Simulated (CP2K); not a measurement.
# CH3F (fluoromethane) at GFN2-xTB

Aim: the energy change on altering one bond length of CH3F (fluoromethane) at GFN2-xTB, from 2 runs. 

The calculation is run with CP2K 2026.2.

8 further runs of the same task are left out: 6 that didn't finish, 2 set aside as unsound or not needed.

**What is known from experiment.**

The species is fluoromethane, a symmetric top of C₃ᵥ symmetry, and most of the values are compiled ones from reference works. The compiled geometry has a C–F bond of 1.383 Å, a C–H bond of 1.100 Å and an H–C–H angle of 110.6° [6]; a rounded C–F length of 139 pm is also tabulated [10]. Hard X-ray diffraction on the fluid near and above its critical point gave a C–F distance of 1.416 ± 0.008 Å, independent of density [9]. This distance, called an equilibrium one in the source, comes from a Debye-equation fit with a separate displacement parameter [9]. It exceeds the compiled 1.383 Å by 0.033 Å, about four times its stated uncertainty, and is unusually long for this molecule, so it is a poor reference for the free-molecule geometry. The rotational constant B, perpendicular to the symmetry axis, is 25536.12 MHz [8]. An older microwave value of 0.851204 cm⁻¹ [7] is about 0.07% lower on conversion; the former is preferred because it matches the well-established ground-state constant.

The C–F stretch ν₃ of the isolated monomer lies at 1048.6 cm⁻¹ in the infrared [13]. An older compiled value puts the CH₃ deformation ν₂ at 1468 cm⁻¹ [14], but this figure is closer to the degenerate deformation ν₅, which lies slightly above ν₂, so the assignment is doubtful. The electric dipole moment is given as 6.19 × 10⁻³⁰ C m [1], 1.85 D [2] and 1.858 D [3], which agree to within 0.01 D. The mean static polarisability, from the dielectric constant, is 3.30 × 10⁻⁴⁰ C² m² J⁻¹ [1].

Photoelectron spectroscopy gives an adiabatic ionisation energy of 12.54 eV and a vertical one of 13.05 eV for the 2e orbital [4]; another compilation has 12.47 eV for the first ionisation energy [5]. The vertical value is the one to set beside a calculation at the fixed geometry of the neutral molecule. Core-level binding energies from X-ray photoelectron spectroscopy are 293.6 ± 0.2 eV for C 1s and 692.4 ± 0.2 eV for F 1s [11]. The proton affinity is 598.9 kJ/mol [12], and the C–F bond strength, for dissociation into CH₃ and F, is 460 kJ/mol [10]. Relative to a static calculation, anharmonicity lowers the C–F stretch by roughly 20–30 cm⁻¹, zero-point energy lowers the bond strength by roughly 25 kJ/mol, and the dielectric polarisability includes a positive vibrational part beyond the electronic one.

The compiled ¹H NMR shifts of the methyl protons are 4.26 ppm [18], 4.3 ppm [17] and 4.5 ppm [16], and the geminal ²J(H–H) coupling is −9.6 Hz [15]; these are suited only to coarse comparison.

Sources

[1] a printed reference work, on molecular polarisabilities and hyperpolarisabilities of small molecules
[2] a printed reference work, on gas-phase electric dipole moments of small molecules
[3] a printed reference work, on permittivity and dipole moments of gases
[4] a printed reference work, on ionization energies of small gas-phase molecules
[5] a printed reference work, on gas-phase proton affinities and ionisation energies
[6] a printed reference work, on calculated and experimental geometries of small molecules
[7] a printed reference work, on microwave rotational spectroscopy of symmetric top molecules
[8] a printed reference work, on rotational energy levels of symmetric rotor molecules
[9] "The structure of fluid trifluoromethane and methylfluoride" (2000, arXiv:cond-mat/0006157)
[10] a printed reference work, on naming, properties and preparation of alkyl halides
[11] a printed reference work, on core-level binding energies of small gas molecules
[12] a printed reference work, on gas-phase proton affinities of small molecules
[13] a printed reference work, on infrared predissociation spectroscopy of size-selected molecular clusters
[14] a printed reference work, on photoelectron spectra of fluoromethanes and halogenated ethane
[15] a printed reference work, on geminal proton coupling constants in NMR spectroscopy
[16] a printed reference work, on proton NMR chemical shifts of organic groups
[17] a printed reference work, on proton NMR shifts, units and azeotrope tables
[18] a printed reference work, on proton NMR chemical shifts and substituent effects

The runs below aren't set against these values.

**1. The system as given**

CH3F has 5 atoms, charge 0, and is taken as a singlet. SMILES: `CF`. The shape is that of a PBE0-D4/def2-TZVP optimisation.

Bond lengths: C1–F2 1.376 Å, C1–H3 1.092 Å, C1–H4 1.092 Å, C1–H5 1.092 Å. Angles: F2–C1–H3 109.1°, F2–C1–H4 109.1°, F2–C1–H5 109.1°, H3–C1–H4 109.9°, H3–C1–H5 109.9°, H4–C1–H5 109.9°.

**2. The energy at GFN2-xTB**

Contents of calc.inp:

```
&GLOBAL
   PROJECT calc
   RUN_TYPE ENERGY
   PRINT_LEVEL MEDIUM
&END GLOBAL

&FORCE_EVAL
   METHOD Quickstep
   &DFT
      CHARGE 0
      MULTIPLICITY 1
      # Quickstep
      &QS
         METHOD XTB
         EPS_DEFAULT 1.0E-10
         &XTB
            GFN_TYPE TBLITE
            &TBLITE
               METHOD GFN2
            &END TBLITE
            CHECK_ATOMIC_CHARGES F
         &END XTB
      &END QS
      &POISSON
         PERIODIC NONE
         POISSON_SOLVER ANALYTIC
      &END POISSON
      # self-consistent field
      &SCF
         SCF_GUESS ATOMIC
         EPS_SCF 1.0E-06
         MAX_SCF 150
         ADDED_MOS 8
         &DIAGONALIZATION
            ALGORITHM STANDARD
         &END DIAGONALIZATION
         &MIXING
            METHOD DIRECT_P_MIXING
            ALPHA 0.4
         &END MIXING
         &SMEAR ON
            METHOD FERMI_DIRAC
            ELECTRONIC_TEMPERATURE [K] 300
         &END SMEAR
      &END SCF
      &PRINT
         &MOMENTS
            PERIODIC F
            REFERENCE COM
            MAX_MOMENT 1
         &END MOMENTS
         &MO ON
            ENERGIES T
            OCCUPATION_NUMBERS T
            NDIGITS 6
            &EACH
               QS_SCF 0
            &END EACH
            ADD_LAST NUMERIC
         &END MO
         &HIRSHFELD OFF
         &END HIRSHFELD
      &END PRINT
   &END DFT
   # structure
   &SUBSYS
      # vacuum box
      &CELL
         ABC [angstrom] 14 13.5 13.8
         PERIODIC NONE
      &END CELL
      &COORD
         UNIT bohr
         C     -0.0958091     0.0621720     0.0147399
         F      2.0675494    -1.3426504    -0.3186078
         H     -1.7360914    -1.1846693    -0.1096041
         H     -0.1980433     1.5042220    -1.4588686
         H     -0.0374166     0.9609257     1.8721517
      &END COORD
      &TOPOLOGY
         &CENTER_COORDINATES
         &END CENTER_COORDINATES
      &END TOPOLOGY
   &END SUBSYS
&END FORCE_EVAL
```

On the command line:

```console
$ OMP_NUM_THREADS=1 cp2k.psmp -i calc.inp > calc.out 2>&1
```

The log of the run:

```text
CP2K| version string:                                       CP2K version 2026.2
[...]
 GLOBAL| Method name                                                        CP2K
[...]
 GLOBAL| Run type                                                         ENERGY
[...]
                             - Atoms:                                          5
[...]
                             - Spherical basis functions:                     11
[...]
 Number of electrons:                                                         14
[...]
  *** SCF run converged in     9 steps ***
[...]
  Fermi energy:                                                 0.01520337619293
[...]
 TB_DIPOLE| Moment [Debye]         -1.62974760       1.05826720       0.25114357
 TB_DIPOLE| Derivative [a.u.]       0.00000000       0.00000000       0.00000000
[...]
 ENERGY| Total FORCE_EVAL ( QS ) energy [hartree]             -8.393065936640854
[...]
```

Wall time 0.26 s (1 thread of Arm Neoverse V1, shared host).

**3. The distorted shape**

Contents of job.inp:

```
&GLOBAL
 PROJECT job
 RUN_TYPE ENERGY
 PRINT_LEVEL MEDIUM
&END
&FORCE_EVAL
 METHOD QUICKSTEP
 &DFT
  CHARGE 0
  MULTIPLICITY 1
  &QS
   METHOD XTB
   EPS_DEFAULT 1.0E-10
   &XTB
    GFN_TYPE TBLITE
    &TBLITE
     METHOD GFN2
    &END
    CHECK_ATOMIC_CHARGES F
   &END
  &END
  &POISSON
   PERIODIC NONE
   POISSON_SOLVER ANALYTIC
  &END
  &SCF
   SCF_GUESS ATOMIC
   EPS_SCF 1.0E-06
   MAX_SCF 150
   ADDED_MOS 8
   &DIAGONALIZATION
    ALGORITHM STANDARD
   &END
   &MIXING
    METHOD DIRECT_P_MIXING
    ALPHA 0.4
   &END
   &SMEAR ON
    METHOD FERMI_DIRAC
    ELECTRONIC_TEMPERATURE [K] 300
   &END
  &END
  &PRINT
   &MOMENTS
    PERIODIC F
    REFERENCE COM
    MAX_MOMENT 1
   &END
   &MO ON
    ENERGIES T
    OCCUPATION_NUMBERS T
    NDIGITS 6
    &EACH
     QS_SCF 0
    &END
    ADD_LAST NUMERIC
   &END
   &HIRSHFELD OFF
   &END
  &END
 &END
 &SUBSYS
  &CELL
   ABC [angstrom] 14 13.7 14
   PERIODIC NONE
  &END
  &COORD
   UNIT bohr
   C     -0.0651407    -0.3704184     0.4567959
   F      2.0982177    -1.7752408     0.1234482
   H     -1.7054230    -1.6172597     0.3324520
   H     -0.1980433     1.5042220    -1.4588686
   H     -0.0067482     0.5283353     2.3142077
  &END
  &TOPOLOGY
   &CENTER_COORDINATES
   &END
  &END
 &END
&END
```

On the command line:

```console
$ OMP_NUM_THREADS=1 cp2k.psmp job.inp > job.out
```

The log of the run:

```text
CP2K| version string:                                       CP2K version 2026.2
[...]
 GLOBAL| Method name                                                        CP2K
[...]
 GLOBAL| Run type                                                         ENERGY
[...]
                             - Atoms:                                          5
[...]
                             - Spherical basis functions:                     11
[...]
 Number of electrons:                                                         14
[...]
  *** SCF run converged in    10 steps ***
[...]
  Fermi energy:                                                -0.18606840955409
[...]
 TB_DIPOLE| Moment [Debye]         -1.56968519       0.88410979       0.38821868
 TB_DIPOLE| Derivative [a.u.]       0.00000000       0.00000000       0.00000000
[...]
 ENERGY| Total FORCE_EVAL ( QS ) energy [hartree]             -8.358998044243817
[...]
```

Run time: 0.26 s. Hardware: 1 thread of Arm Neoverse V1, shared host.

**4. Summary of results**

Level: GFN2-xTB.

| quantity | value |
| --- | --- |
| first shape: total energy | -8.39307 Eh |
| first shape: dipole moment (from atomic charges alone) | 1.96 D |
| first shape: HOMO energy | -12.49 eV |
| first shape: LUMO energy | 1.33 eV |
| first shape: HOMO–LUMO gap | 13.81 eV |
| distorted shape: total energy | -8.35900 Eh |
| distorted shape: dipole moment (from atomic charges alone) | 1.84 D |
| distorted shape: HOMO energy | -12.29 eV |
| distorted shape: LUMO energy | -4.15 eV |
| distorted shape: HOMO–LUMO gap | 8.14 eV |
| energy change with the C1–H4 bond stretched from 1.092 to 1.420 Å | 0.927 eV |

With the C1–H4 bond stretched from 1.092 to 1.420 Å the energy rises by 0.93 eV (89.4 kJ/mol). The first shape isn't relaxed at this level, so the change isn't measured from a minimum. The dipole (first shape) comes from point charges on the atoms alone, without atomic dipoles, so it is partial. The dipole (distorted shape) comes from point charges on the atoms alone, without atomic dipoles, so it is partial.
